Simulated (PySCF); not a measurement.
# CH2Cl2 (dichloromethane) at 6 levels

Aim: a comparison of 6 runs (HF/STO-3G, HF/3-21G, B3LYP/aug-cc-pVDZ, M06-L/aug-cc-pVDZ, revPBE/aug-cc-pVDZ, SCS-MP2/aug-cc-pVDZ) of CH2Cl2 (dichloromethane). Input form: a Python script.

The calculation is run with PySCF 2.14.0.

1 further run of the same task is left out (set aside as unsound or not needed).

**What is known from experiment.**

The compiled enthalpy of formation of gaseous CH₂Cl₂ from the elements at 298 K is −22.1 kcal/mol [1] or −95.40 kJ/mol [2], the former being about 3 kJ/mol less negative. The compiled value for 0 K is −88.5 kJ/mol [3], and should be compared with the other two only after thermal correction. Vaporisation of the pure liquid at 298.15 K takes 28.56 kJ/mol [2]. Atomization of the gas to C, 2 H and 2 Cl is put at 355 kcal/mol [15], a rounded figure that rests on an older heat of formation. A static atomization energy is larger than the measured enthalpy, because the molecule's zero-point energy of roughly 18 kcal/mol is only partly offset by thermal terms of a few kcal/mol.

Compiled electric dipole moments are 5.40 × 10⁻³⁰ C m [5], an older value, 5.34 × 10⁻³⁰ C m [6] and 1.60 D [7]; the last two agree on conversion. The compiled mean polarizability volume is 6.80 × 10⁻²⁴ cm³ [6]. The first ionisation energy is given as 11.32 eV [8], and gas-phase photoelectron spectroscopy places the Cl 2s level at 277.6 eV [12]. Resonant annihilation of positrons in the low-pressure gas gives a measured binding energy of 32 ± 4 meV for a positron attached to the neutral molecule [4].

For ³⁵Cl, the compiled quadrupole coupling components along the a, b and c inertial axes are −41.8, 2.6 and 39.2 MHz [13]. The b component is an old value, and later work gives a somewhat smaller one. These axes do not follow the C–Cl bonds, so a computed tensor has to be rotated into the inertial frame before comparison. An older coupling constant along the bond, from hyperfine structure in the microwave rotational spectrum of the gas, has a magnitude of 78.4 MHz [14]. This is exactly twice the c component, which suggests that it was derived from the same kind of data by assuming a field gradient symmetric about the bond, so it should not be taken as an independent check.

Compiled NMR parameters are a methylene ¹H shift of 5.3 ppm [11], a one-bond C–H coupling of 178.0 Hz [9] and a geminal H–H coupling of −7.5 Hz [10]. They most likely refer to the liquid or a solution rather than the gas, and so serve as general guides rather than fine tests of a calculation on the isolated molecule.

Sources

[1] a printed reference work, on standard thermodynamic properties of inorganic and organic compounds
[2] a printed reference work, on physical properties of chlorinated organic solvents
[3] a printed reference work, on enthalpies of formation of small atmospheric molecules
[4] "Effect of chlorination on positron binding to hydrocarbons: experiment and theory" (2021, arXiv:2104.05338)
[5] a printed reference work, on molecular polarisabilities and hyperpolarisabilities of small molecules
[6] a printed reference work, on molecular dipole moments, polarizabilities and electron affinities
[7] a printed reference work, on intermolecular forces, dipole moments and molecular polarizabilities
[8] a printed reference work, on gas-phase proton affinities and ionisation energies
[9] a printed reference work, on carbon-13 NMR shifts and coupling constants
[10] a printed reference work, on proton NMR spin systems and coupling constants
[11] a printed reference work, on proton NMR shifts, units and azeotrope tables
[12] a printed reference work, on core-electron binding energies of compounds by photoelectron spectroscopy
[13] a printed reference work, on nuclear quadrupole coupling constants in molecules
[14] a printed reference work, on nuclear quadrupole resonance coupling constants and chemical shifts
[15] a printed reference work, on atomization energies and formation heats of organic molecules

This is context; the session makes no direct comparison.

### Step 1. The structure to begin with

CH2Cl2: 5 atoms, total charge 0, spin state singlet. As SMILES, `ClCCl`. The shape is that of a PBE0-D4/def2-TZVP optimisation.

Bond lengths: Cl1–C2 1.762 Å, C2–Cl3 1.762 Å, C2–H4 1.086 Å, C2–H5 1.086 Å. Angles: Cl1–C2–Cl3 112.9°, Cl1–C2–H4 108.1°, Cl1–C2–H5 108.1°, Cl3–C2–H4 108.1°, Cl3–C2–H5 108.1°, H4–C2–H5 111.4°.

### Step 2. A single-point energy at HF/STO-3G (run 1)

input.py

```python
from pyscf import gto, scf

system = gto.Mole()
system.atom = '''
Cl       1.630750      -0.338670       0.265360
C       -0.101090      -0.082670       0.062890
Cl      -0.474220       1.284450      -0.984760
H       -0.525010      -0.976700      -0.384090
H       -0.530410       0.113600       1.040610
'''
system.verbose = 3
system.basis = 'sto-3g'
system.max_memory = 1860
system.build()

mf = scf.RHF(system)
mf.conv_tol = 1e-10
mf.kernel()
if not mf.converged:
    mf = mf.newton().run(mf.mo_coeff, mf.mo_occ)

e_final = mf.e_tot
print('E = %.10f Eh' % e_final)
```

Started as:

```console
$ OMP_NUM_THREADS=1 python input.py
```

Output:

```text
converged SCF energy = -947.710858243099
E = -947.7108582431 Eh
```

Run time: 0.64 s. Hardware: 1 thread of Arm Neoverse V1, shared host; peak memory 0.099 GiB.

### Step 3. The energy at HF/3-21G (run 2)

input.xyz

```xyz
5

Cl     1.630750    -0.338670     0.265360
C     -0.101090    -0.082670     0.062890
Cl    -0.474220     1.284450    -0.984760
H     -0.525010    -0.976700    -0.384090
H     -0.530410     0.113600     1.040610
```

run.py

```python
# ClCCl
from pyscf import gto, scf

mol = gto.M(
    atom='input.xyz',
    basis='3-21g',
    verbose=3,
    spin=0,
    max_memory=1860,
)

mf = scf.RHF(mol)
mf.conv_tol = 1e-10
mf.kernel()
if not mf.converged:
    mf = mf.newton().run(mf.mo_coeff, mf.mo_occ)

energy = mf.e_tot
print('E = %.10f Eh' % energy)
```

Started as:

```console
$ OMP_NUM_THREADS=1 python run.py
```

Output:

```text
converged SCF energy = -953.383606602198
E = -953.3836066022 Eh
```

Wall time 0.66 s (1 thread of Arm Neoverse V1, shared host); peak memory 0.1 GiB.

Runs 3 to 5 aren't shown in full; the table further down has their settings and results.

### Step 4. The energy at SCS-MP2/aug-cc-pVDZ (run 6)

input.py

```python
from pyscf import gto, scf, mp

mol = gto.M(
    atom='''
Cl     3.081671    -0.639994     0.501458
C     -0.191032    -0.156224     0.118845
Cl    -0.896146     2.427259    -1.860927
H     -0.992125    -1.845696    -0.725825
H     -1.002330     0.214673     1.966468
''',
    max_memory=1860,
    charge=0,
    basis='aug-cc-pvdz',
    unit='bohr',
    verbose=3,
)

mf = scf.RHF(mol)
mf.conv_tol = 1e-10
mf.kernel()
if not mf.converged:
    mf = mf.newton().run(mf.mo_coeff, mf.mo_occ)

pt = mp.MP2(mf, frozen=11).run()
e_tot = mf.e_tot + 1.2 * pt.e_corr_os + pt.e_corr_ss / 3
print('E(%s) = %.9f' % ('SCS-MP2', e_tot))
```

Started as:

```console
$ OMP_NUM_THREADS=1 python input.py
```

Output:

```text
converged SCF energy = -958.039446307706
E(RMP2) = -958.48344665339  E_corr = -0.444000345684169
E(SCS-RMP2) = -958.472449994797  E_corr = -0.433003687090838
E(SCS-MP2) = -958.472449995
```

It took 2.3 s on 1 thread of Arm Neoverse V1, shared host; peak memory 0.22 GiB.

### Step 5. All runs side by side

| run | level | integration grid | frozen core orbitals | energy (Eh) | dipole moment (D) of the reference | HOMO energy (eV) | LUMO energy (eV) | wall time |
| --- | --- | --- | --- | --- | --- | --- | --- | --- |
| 1 | HF/STO-3G | – | – | -947.710858 | 2.18 | -10.87 | 8.60 | 0.64 s |
| 2 | HF/3-21G | – | – | -953.383607 | 2.25 | -12.31 | 4.24 | 0.66 s |
| 3 | B3LYP/aug-cc-pVDZ | 5 | – | -959.749413 | 1.67 | -8.50 | -0.70 | 14 s |
| 4 | M06-L/aug-cc-pVDZ | 5 | – | -959.705196 | 1.67 | -7.63 | -1.07 | 28 s |
| 5 | revPBE/aug-cc-pVDZ | 5 | – | -959.541549 | 1.60 | -7.30 | -1.27 | 14 s |
| 6 | SCS-MP2/aug-cc-pVDZ | – | 11 | -958.472450 | 1.85 | -12.15 | 0.96 | 2.3 s |

### Step 6. What came out

| quantity | value |
| --- | --- |
| run 6: total energy | -958.47245 Eh |
| run 6: dipole moment (Hartree–Fock density) | 1.85 D |
| run 6: HOMO energy (Hartree–Fock orbitals) | -12.15 eV |
| run 6: LUMO energy (Hartree–Fock orbitals) | 0.96 eV |
| run 6: HOMO–LUMO gap (Hartree–Fock orbitals) | 13.11 eV |
| run 6: correlation energy (11 core orbitals frozen) | -433.0 mEh |

Over runs 1, 2, 3, 4, 5 the dipole moment (its size) runs from 1.60 D (revPBE/aug-cc-pVDZ) to 2.25 D (HF/3-21G). The two ends differ in method and basis. Over runs 1, 2, 3, 4, 5 the HOMO–LUMO gap runs from 6.03 eV (revPBE/aug-cc-pVDZ) to 19.47 eV (HF/STO-3G). Totals of different functionals can't be ranked against each other. In run 1 the basis is minimal, so the values are rough. All runs together took 59 s, the longest 28 s.
